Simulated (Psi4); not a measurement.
# quartet NO2: levels of theory compared

Wanted: a comparison of 4 runs (UB3LYP/6-31G*, UCAM-B3LYP/cc-pVTZ, UM06-2X/cc-pVTZ, UTPSSh/cc-pVTZ) of quartet NO2. 

Program for the calculation: Psi4 1.11.

4 further runs of the same task are left out: 4 that didn't finish.

**Experimental background.**

Nitrogen dioxide is a bent molecule. In the gas phase, a compiled structure gives an N–O bond length of 1.188 ± 0.005 Å and an O–N–O angle of 134.10 ± 0.25° [4].

Its compiled enthalpy of formation from the elements, for the ideal gas at 0 K, is 8.59 ± 0.2 kcal/mol [1]. At 298 K, reference works give 34.23 ± 0.5 kJ/mol [2] and 7.93 kcal/mol [3]. The second of these is about 33 kJ/mol, so the two differ by roughly 1 kJ/mol, more than the uncertainty attached to the first. The molar heat capacity of the gas at constant volume is listed as 6.9 cal/(mol K) at room temperature [8].

The first adiabatic ionisation energy is 9.586 ± 0.002 eV [6] and the electron affinity 2.273 eV [7], both compiled values. The gas-phase proton affinity is tabulated as 591.0 kJ/mol [5]. For the oxygen 1s level, a compilation of gas-phase photoelectron data gives a binding energy of 541.3 eV [11].

The permanent electric dipole moment is listed as 0.316 × 10⁻¹⁸ esu cm, and the mean polarisability volume as 30.2 × 10⁻²⁵ cm³ [9].

In the near infrared, the ν₁+3ν₃ combination band of the main isotopologue, ¹⁶O¹⁴N¹⁶O, is centred at 5984.7 cm⁻¹, a value quoted from earlier work [10]. The same band of ¹⁸O¹⁴N¹⁸O was first observed at 5854 cm⁻¹, with a Fourier-transform spectrometer coupled to an optical cavity that lengthens the absorption path [10]. That measurement was made at room temperature on a gas mixture at a total pressure of 8.2 mbar, prepared by oxygen exchange between NO₂ and H₂¹⁸O [10]. Replacing both oxygen atoms thus lowers the band centre by about 131 cm⁻¹. Because of anharmonicity, both centres lie below the corresponding sums of harmonic wavenumbers.

Sources

[1] a printed reference work, on enthalpies of formation of small gas molecules
[2] a printed reference work, on thermodynamic properties of minerals and nitrogen compounds
[3] a printed reference work, on thermochemical properties of nickel, niobium and nitrogen compounds
[4] a printed reference work, on bond lengths and angles of inorganic molecules
[5] a printed reference work, on gas-phase proton affinities and ionisation energies
[6] a printed reference work, on ionisation energies of gas-phase atoms and small molecules
[7] a printed reference work, on electron affinities and ionization of atoms and molecules
[8] a printed reference work, on kinetic theory and specific heats of gases
[9] a printed reference work, on physical properties of adsorbate gases and vapors
[10] "Experimental observation of the ν1+3ν3 combination bands of 16O14N18O and 18O14N18O in the near infrared spectral region" (2024, doi:10.1016/j.heliyon.2024.e24853)
[11] a printed reference work, on core-level binding energies from photoelectron spectroscopy

This is context; the session makes no direct comparison.

## (1) The structure to begin with

NO2: 3 atoms, total charge 0, spin state quartet. SMILES of the parent species: `[O]N=O`. The shape is that of a PBE0-D4/def2-TZVP optimisation. That shape belongs to the parent species and isn't relaxed for this state.

Bond lengths: O1–N2 1.183 Å, N2–O3 1.183 Å. Angles: O1–N2–O3 134.8°.

## (2) Energy and forces at UB3LYP/6-31G(d) (Cartesian functions) (run 1)

calc.dat reads:

```
memory 2200 MB

molecule molecule1 {
  0 4
  O
  N 1 r2
  O 2 r3 1 a3

  r2 = 1.182713
  r3 = 1.182717
  a3 = 134.7938
  symmetry c1
  no_reorient
  no_com
}

set globals {
  basis 6-31G*
  reference uks
  puream false
  e_convergence 1e-09
  d_convergence 1e-08
  scf_type pk
  dft_radial_points 99
  dft_spherical_points 590
  maxiter 100
}

E, wfn = gradient('b3lyp', return_wfn=True)
oeprop(wfn, 'MULLIKEN_CHARGES', 'QUADRUPOLE', 'LOWDIN_CHARGES')
```

Run with:

```bash
$ psi4 -i calc.dat -o calc.out -n 1
```

calc.out:

```text
[...]
  Running in c1 symmetry.
[...]
  Nuclear repulsion =   65.620561215286727
[...]
  Multiplicity = 4
[...]
  Nalpha       = 13
  Nbeta        = 10
[...]
    Number of basis functions: 45
[...]
   @UKS iter   1:  -204.87249871740198    7.25284e-03   6.12882e-03 ADIIS/DIIS
[...]
   @UKS iter  12:  -204.90498541206813   -4.83169e-13   3.54243e-09 DIIS
[...]
   @S^2 Observed:                3.758385497E+00
[...]
    Orbital Energies [Eh]
    ---------------------
    Alpha Occupied:
       1A    -19.287619     2A    -19.287616     3A    -14.486212
       4A     -1.304996     5A     -1.167543     6A     -0.688878
       7A     -0.602226     8A     -0.586862     9A     -0.584923
      10A     -0.445079    11A     -0.419993    12A     -0.288237
      13A     -0.170372
    Alpha Virtual:
      14A      0.220734    15A      0.395165    16A      0.588588
      17A      0.607517    18A      0.618987    19A      0.620768
      20A      0.758321    21A      0.810060    22A      0.863980
      23A      0.869468    24A      0.917777    25A      0.925769
[...]
  @UKS Final Energy:  -204.90498541206813
   => Energetics <=
    Nuclear Repulsion Energy =             65.6205612152867275
    One-Electron Energy =                -409.9507690800232353
    Two-Electron Energy =                 158.8645034859829934
    DFT Exchange-Correlation Energy =     -19.4392810333146144
    Empirical Dispersion Energy =           0.0000000000000000
    VV10 Nonlocal Energy =                  0.0000000000000000
    Total Energy =                       -204.9049854120681289
[...]
  -Total Gradient:
     Atom            X                  Y                   Z
    ------   -----------------  -----------------  -----------------
       1       -0.035922290502    -0.177248774135    -0.000000000000
       2        0.187012321858     0.077863021333     0.000000000000
       3       -0.151089397005     0.099386017098    -0.000000000000
[...]
 Multipole Moments:
 ------------------------------------------------------------------------------------
     Multipole            Electronic (a.u.)      Nuclear  (a.u.)        Total (a.u.)
 ------------------------------------------------------------------------------------
 L = 1.  Multiply by 2.5417464519 to convert [e a0] to [Debye]
 Dipole X            :         -0.0179512            0.0020756           -0.0158756
 Dipole Y            :         -0.0074762            0.0008641           -0.0066121
 Dipole Z            :         -0.0000000            0.0000000           -0.0000000
 Magnitude           :                                                    0.0171975
 L = 2.  Multiply by 1.3450342976 to convert [e a0^2] to [Debye ang]
 Quadrupole XX       :        -24.2717601           13.1249467          -11.1468134
 Quadrupole XY       :         23.3596116          -22.8948007            0.4648109
[...]
  Mulliken Charges: (a.u.)
   Center  Symbol    Alpha    Beta     Spin     Total
       1     O     4.56617  3.60054  0.96564 -0.16671
       2     N     3.86766  2.79893  1.06872  0.33341
       3     O     4.56617  3.60053  0.96564 -0.16671
   Total alpha = 13.00000, Total beta = 10.00000, Total charge = -0.00000
  Lowdin Charges: (a.u.)
   Center  Symbol    Alpha    Beta     Spin     Total
       1     O     4.50367  3.51528  0.98839 -0.01894
       2     N     3.99235  2.96763  1.02472  0.04001
       3     O     4.50398  3.51709  0.98689 -0.02107
[...]
```

Run time: 11 s. Hardware: 1 thread of Intel Xeon Platinum 8259CL at 2.50GHz (Skylake/Cascade Lake), shared host; peak memory 0.42 GiB.

## (3) Energy and gradient at UCAM-B3LYP/cc-pVTZ (run 2)

job.dat reads:

```
memory 2200 mb

molecule system {
  0 4
  O
  N 1 1.182713
  O 2 1.182717 1 134.7938
  symmetry c1
}

set globals {
  basis cc-pVTZ
  reference uks
  puream true
  e_convergence 1e-09
  d_convergence 1e-08
  scf_type pk
  dft_radial_points 99
  dft_spherical_points 590
  maxiter 100
}

energy_value, wavefunction = gradient('cam-b3lyp', return_wfn=True)
oeprop(wavefunction, 'DIPOLE', 'QUADRUPOLE', 'MULLIKEN_CHARGES', title='CAM-B3LYP')
```

Run with:

```bash
$ psi4 -i job.dat -o job.out -n 1
```

job.out (excerpt; [...] marks lines left out):

```text
[...]
  Running in c1 symmetry.
[...]
  Nuclear repulsion =   65.620561215286727
[...]
  Multiplicity = 4
[...]
  Nalpha       = 13
  Nbeta        = 10
[...]
    Number of basis functions: 90
[...]
   @UKS iter   1:  -204.88822197659329   -1.14933e-01   3.49254e-03 DIIS/ADIIS
[...]
   @UKS iter  13:  -204.92479070143764   -1.13687e-12   1.99599e-09 DIIS
[...]
   @S^2 Observed:                3.761007475E+00
[...]
  @UKS Final Energy:  -204.92479070143764
   => Energetics <=
    Nuclear Repulsion Energy =             65.6205612152867275
    One-Electron Energy =                -410.0448377103513735
    Two-Electron Energy =                 157.2719616997690650
    DFT Exchange-Correlation Energy =     -17.7724759061420627
    Empirical Dispersion Energy =           0.0000000000000000
    VV10 Nonlocal Energy =                  0.0000000000000000
    Total Energy =                       -204.9247907014376437
[...]
  -Total Gradient:
     Atom            X                  Y                   Z
    ------   -----------------  -----------------  -----------------
       1       -0.036466791871    -0.146671455397    -0.000000000000
       2        0.166242079038     0.069214930575     0.000000000000
       3       -0.129774603023     0.077456809703    -0.000000000000
[...]
 Multipole Moments:
 ------------------------------------------------------------------------------------
     Multipole            Electronic (a.u.)      Nuclear  (a.u.)        Total (a.u.)
 ------------------------------------------------------------------------------------
 L = 1.  Multiply by 2.5417464519 to convert [e a0] to [Debye]
 Dipole X            :         -0.0267192            0.0020756           -0.0246435
 Dipole Y            :         -0.0111272            0.0008641           -0.0102631
 Dipole Z            :          0.0000000            0.0000000            0.0000000
 Magnitude           :                                                    0.0266952
 L = 2.  Multiply by 1.3450342976 to convert [e a0^2] to [Debye ang]
 Quadrupole XX       :        -24.4712088           13.1249467          -11.3462621
 Quadrupole XY       :         23.3655397          -22.8948007            0.4707390
[...]
  Mulliken Charges: (a.u.)
   Center  Symbol    Alpha    Beta     Spin     Total
[...]
```

Run time: 35 s. Hardware: 1 thread of Intel Xeon Platinum 8259CL at 2.50GHz (Skylake/Cascade Lake), shared host; peak memory 0.81 GiB.

## (4) Energy and forces at UM06-2X/cc-pVTZ (run 3)

job.dat reads:

```
memory 2.2 GB

molecule m {
  0 4
  O      0.209760    -1.082190     0.000620
  N     -0.265470    -0.009110    -0.145890
  O      0.055690     1.091300     0.145270
  units angstrom
  symmetry c1
}

set {
  basis                cc-pVTZ
  reference            uks
  puream               true
  e_convergence        1e-09
  d_convergence        1e-08
  scf_type             pk
  dft_radial_points    99
  dft_spherical_points 590
  maxiter              100
}

e, wfn = gradient("m06-2x", return_wfn=True)
oeprop(wfn, "MULLIKEN_CHARGES", "DIPOLE", "WIBERG_LOWDIN_INDICES")
print_variables()
```

Run with:

```bash
$ psi4 -i job.dat -o job.out -n 1
```

job.out (excerpt; [...] marks lines left out):

```text
[...]
  Running in c1 symmetry.
[...]
  Nuclear repulsion =   65.620562169471711
[...]
  Multiplicity = 4
[...]
  Nalpha       = 13
  Nbeta        = 10
[...]
    Number of basis functions: 90
[...]
   @UKS iter   1:  -204.87777792859794   -1.10001e-01   2.85017e-03 ADIIS/DIIS
[...]
   @UKS iter  12:  -204.90508551676547   -7.73923e-11   8.74071e-09 DIIS
[...]
   @S^2 Observed:                3.763038422E+00
[...]
  @UKS Final Energy:  -204.90508551676547
   => Energetics <=
    Nuclear Repulsion Energy =             65.6205621694717109
    One-Electron Energy =                -409.8960900328513617
    Two-Electron Energy =                 150.8900008384487421
    DFT Exchange-Correlation Energy =     -11.5195584918345606
    Empirical Dispersion Energy =           0.0000000000000000
    VV10 Nonlocal Energy =                  0.0000000000000000
    Total Energy =                       -204.9050855167654674
[...]
  -Total Gradient:
     Atom            X                  Y                   Z
    ------   -----------------  -----------------  -----------------
       1       -0.094851567720     0.119955207933     0.000000000000
       2        0.182273679778     0.005500307116     0.000000000000
       3       -0.087438658983    -0.125456014457    -0.000000000000
[...]
 Multipole Moments:
 ------------------------------------------------------------------------------------
     Multipole            Electronic (a.u.)      Nuclear  (a.u.)        Total (a.u.)
 ------------------------------------------------------------------------------------
 L = 1.  Multiply by 2.5417464519 to convert [e a0] to [Debye]
 Dipole X            :         -0.0218084            0.0022473           -0.0195611
 Dipole Y            :         -0.0006533            0.0000679           -0.0005854
 Dipole Z            :          0.0000000            0.0000000            0.0000000
 Magnitude           :                                                    0.0195699
[...]
  Mulliken Charges: (a.u.)
   Center  Symbol    Alpha    Beta     Spin     Total
       1     O     4.50769  3.54553  0.96216 -0.05323
       2     N     3.98461  2.90894  1.07567  0.10645
       3     O     4.50770  3.54553  0.96217 -0.05323
   Total alpha = 13.00000, Total beta = 10.00000, Total charge =  0.00000
  Wiberg Bond Indices using Orthogonal Lowdin Orbitals:
  Total Bond Index:
  Irrep: 1 Size: 3 x 3
[...]
```

It took 35 s on 1 thread of Intel Xeon Platinum 8259CL at 2.50GHz (Skylake/Cascade Lake), shared host; peak memory 1.3 GiB.

## (5) Energy and gradient at UTPSSh/cc-pVTZ (run 4)

job.inp reads:

```
memory 2200 mb

molecule system {
  0 4
  O
  N 1 r2
  O 2 r3 1 a3

  r2 = 1.182713
  r3 = 1.182717
  a3 = 134.7938
  symmetry c1
  no_reorient
  no_com
}

set globals {
  basis cc-pVTZ
  reference uks
  puream true
  e_convergence 1e-09
  d_convergence 1e-08
  scf_type pk
  dft_radial_points 99
  dft_spherical_points 590
  maxiter 100
}

gradient("tpssh")
print_variables()
```

Run with:

```bash
$ psi4 -i job.inp -o job.out -n 1
```

job.out:

```text
[...]
  Running in c1 symmetry.
[...]
  Nuclear repulsion =   65.620561215286727
[...]
  Multiplicity = 4
[...]
  Nalpha       = 13
  Nbeta        = 10
[...]
    Number of basis functions: 90
[...]
   @UKS iter   1:  -204.95010010554395    3.21050e-02   3.97206e-03 ADIIS/DIIS
[...]
   @UKS iter  12:  -204.99425086188458   -8.52651e-13   2.77282e-09 DIIS
[...]
   @S^2 Observed:                3.759227996E+00
[...]
    Orbital Energies [Eh]
    ---------------------
    Alpha Occupied:
       1A    -19.188025     2A    -19.188024     3A    -14.394896
       4A     -1.273725     5A     -1.137267     6A     -0.670692
       7A     -0.581429     8A     -0.563849     9A     -0.562594
      10A     -0.425820    11A     -0.396290    12A     -0.271881
      13A     -0.152179
    Alpha Virtual:
      14A      0.177540    15A      0.287457    16A      0.378052
      17A      0.408253    18A      0.409005    19A      0.481504
      20A      0.520549    21A      0.567771    22A      0.577636
      23A      0.604357    24A      0.630901    25A      0.637934
[...]
  @UKS Final Energy:  -204.99425086188458
   => Energetics <=
    Nuclear Repulsion Energy =             65.6205612152867275
    One-Electron Energy =                -410.1297294279694938
    Two-Electron Energy =                 161.2913757072789167
    DFT Exchange-Correlation Energy =     -21.7764583564807381
    Empirical Dispersion Energy =           0.0000000000000000
    VV10 Nonlocal Energy =                  0.0000000000000000
    Total Energy =                       -204.9942508618845807
[...]
 Multipole Moments:
 ------------------------------------------------------------------------------------
     Multipole            Electronic (a.u.)      Nuclear  (a.u.)        Total (a.u.)
 ------------------------------------------------------------------------------------
 L = 1.  Multiply by 2.5417464519 to convert [e a0] to [Debye]
 Dipole X            :         -0.0290616            0.0020756           -0.0269859
 Dipole Y            :         -0.0121019            0.0008641           -0.0112377
 Dipole Z            :         -0.0000000            0.0000000           -0.0000000
 Magnitude           :                                                    0.0292323
[...]
  -Total Gradient:
     Atom            X                  Y                   Z
    ------   -----------------  -----------------  -----------------
       1       -0.035612356358    -0.161046449839     0.000000000000
       2        0.174987175802     0.072856040611    -0.000000000000
       3       -0.139373549301     0.088190937585    -0.000000000000
[...]
```

Wall time 43 s (1 thread of Intel Xeon Platinum 8259CL at 2.50GHz (Skylake/Cascade Lake), shared host); peak memory 1.3 GiB.

## (6) Overview of the runs

| run | level | Cartesian functions | energy (Eh) | dipole moment (D) | HOMO energy (eV) | ⟨S²⟩ | wall time |
| --- | --- | --- | --- | --- | --- | --- | --- |
| 1 | UB3LYP/6-31G* (Cartesian functions) | yes | -204.904985 | 0.04 | -4.64 | 3.758 | 11 s |
| 2 | UCAM-B3LYP/cc-pVTZ | no | -204.924791 | 0.07 | -6.74 | 3.761 | 35 s |
| 3 | UM06-2X/cc-pVTZ | no | -204.905086 | 0.05 | -6.93 | 3.763 | 35 s |
| 4 | UTPSSh/cc-pVTZ | no | -204.994251 | 0.07 | -4.14 | 3.759 | 43 s |

## (7) Outcome

| quantity | value |
| --- | --- |
| run 4: total energy | -204.99425 Eh |
| run 4: dipole moment | 0.07 D |
| run 4: HOMO energy (highest over α and β) | -4.14 eV |
| run 4: ⟨S²⟩ | 3.759 |
| run 4: largest force on an atom | 9.747 eV/Å |

What this shows: The dipole moment (its size) runs from 0.04 D (UB3LYP/6-31G*) to 0.07 D (UTPSSh/cc-pVTZ). The two ends differ in method and basis. Totals of different functionals can't be ranked against each other. All runs together took 2.1 min, the longest 43 s.
